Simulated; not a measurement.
**KCl: energies up the ladder**

Wanted for KCl: energies up the ladder.

Method: the levels named in each step.

## (1) Starting point

Bond lengths: Cl1–K2 2.581 Å.

Coordinates:

```xyz
2

Cl    0.0000    0.0000    0.0000
K     0.0000    0.0000    2.5814
```

## (2) A rough first relaxation, PBE-D4/def2-SVP

input.yaml reads:

```yaml
crystal:
  periodic: [false, false, false]
  atoms:
    - { symbol: Cl, position_ang: [0.0, 0.0, 0.0] }
    - { symbol: K, position_ang: [0.0, 0.0, 2.58136] }
basis:
  gaussian: { orbitals: def2-SVP }
hamiltonian:
  xc: pbe
  dispersion: d4
relax:
  f_tol: 0.03
  max_steps: 200
```

Command:

```bash
dft run input.yaml --threads 2 --pin off --max-ram 5120MiB --backend cpu --events-out ev --progress --plain --runs-dir out
```

Further steps of the session: Relaxation, PBE0-D4/def2-TZVPP; Frequencies, PBE0-D4/def2-TZVPP; Single point, PBE-D4/def2-TZVPP; Single point, r2SCAN-D4/def2-TZVPP; Single point, B3LYP-D4/def2-TZVPP; Single point, wB97M-V/def2-TZVPP; Single point, B2PLYP/def2-TZVPP; Single point, LDA/def2-TZVPP; Single point, PBE0-D4/def2-SVP; Single point, PBE-D4/def2-SVP.

Before running it: what results should come out? Wanted: Cl1–K2 at PBE0-D4/def2-TZVPP; frequencies at PBE0-D4/def2-TZVPP; energy at PBE-D4/def2-SVP.

The runs gave:

| quantity | value |
| --- | --- |
| Cl1–K2 at PBE0-D4/def2-TZVPP | 2.684 Å |
| frequencies at PBE0-D4/def2-TZVPP | 276 cm⁻¹ |
| energy at PBE-D4/def2-SVP | -28832.102 eV |

In words: A measured dipole moment of ClK is 10.2688 D (Liu, Meijer, Perez-Rios, Phys. Chem. Chem. Phys. 22 (2020) 24191); the calculated 10.17 D misses it by -0.9 %. That is PBE0-D4/def2-TZVPP. No mode is imaginary, so the geometry is a minimum. Measured frequency of ClK: 279.8 cm⁻¹ (a printed reference work, textbook). This calculation gives 276 cm⁻¹ (-1.3 %). The calculated value is harmonic. These totals serve in differences with atoms or fragments at the same level; alone they don't rank the methods.

**Sources of the measured values.**

The values below come from reference works and describe the KCl monomer, not the dimer that also occurs in the vapour, nor the solid.

Thermochemistry gives the enthalpy of formation from the elements as −214.7 ± 0.4 kJ/mol at 298 K and −212.9 ± 0.4 kJ/mol at 0 K [2]. An older compilation has −215.9 kJ/mol [1]. For the bond energy, compiled thermochemical data give 101.5 kcal/mol at 298 K, for dissociation into gaseous K and Cl atoms [4]. The same figure appears elsewhere [5], beside an experimental bond energy of 101.7 kcal/mol [6]. To turn the 298 K value into a static well depth, one subtracts roughly 0.6 kcal/mol of thermal enthalpy and adds roughly 0.4 kcal/mol of zero-point energy, and a calculation without spin-orbit coupling gives a depth greater by a further 0.8 kcal/mol or so, because it misses the lowering of the chlorine atom's ground level.

Measurements of molecular geometry give an equilibrium distance of 266.7 pm for K³⁵Cl [7], also quoted as 0.267 nm [8].

Vibrational measurements place the stretch of K³⁵Cl at 279.8 cm⁻¹, labelled a fundamental [7]. The number is probably the harmonic constant instead, and is best compared with a computed harmonic wavenumber.

Measurements of the electric dipole moment give 34.28 × 10⁻³⁰ C m for K³⁵Cl [7]; other entries are 10.27 D [9] and 10.3 D [10]. Converted to the same unit, the three agree to about 0.01 D once rounding is allowed for.

Nuclear quadrupole coupling at ³⁵Cl has a magnitude of only 0.04 MHz [11], an old value given to one figure. It is tiny beside the coupling of covalently bound chlorine, as expected for a nearly spherical chloride ion.

Ionisation and electron-attachment energetics give a first ionisation energy of 8.0 ± 0.4 eV, marked as less certain [2], and an electron affinity of 0.582 ± 0.01 eV [3]. The former is thus much the looser constraint on a calculation.

Sources

[1] a printed reference work, on thermodynamic formation data of inorganic substances
[2] a printed reference work, on gas-phase ionization energies and ion thermochemistry of chlorine compounds
[3] a printed reference work, on electron affinities of molecules and radicals
[4] a printed reference work, on bond dissociation energies of gaseous molecules
[5] a printed reference work, on lone pairs, electronegativity and diatomic bond energies
[6] a printed reference work, on polar covalence and bond energies of gaseous halides
[7] a printed reference work, on ionic bonding in gas-phase alkali halide molecules
[8] a printed reference work, on ionic bonding in diatomic molecules
[9] a printed reference work, on bond lengths and dipole moments of small molecules
[10] a printed reference work, on intermolecular forces, dipole moments and molecular polarizabilities
[11] a printed reference work, on nuclear quadrupole coupling in diatomic halides

Liu, Meijer, Perez-Rios, Phys. Chem. Chem. Phys. 22 (2020) 24191 reports, for the gas of ClK: dipole moment 10.2688 D.

A printed reference work, textbook reports, for the gas of ClK: vibrational band 279.8 cm⁻¹.

Cost: 10 of the runs behind this (inputs of 2 atoms) needed 0.84 to 6 s of wall time each (median 2.4 s), on 2 threads of Intel Xeon Platinum 8581C (Emerald Rapids) or Intel Xeon at 2.5 GHz (Skylake/Cascade Lake). Among them: PBE-D4/def2-SVP single point, 0.84 s; PBE0-D4/def2-SVP single point, 1 s; B3LYP-D4/def2-TZVPP single point, 2.1 s; PBE0-D4/def2-TZVPP relaxation, 2.8 s; B2PLYP/def2-TZVPP single point, 3 s; PBE0-D4/def2-TZVPP vibrational analysis, 6 s. Each time covers all that its run computed. The hosts were shared, so the times are rough. The program was a development build.
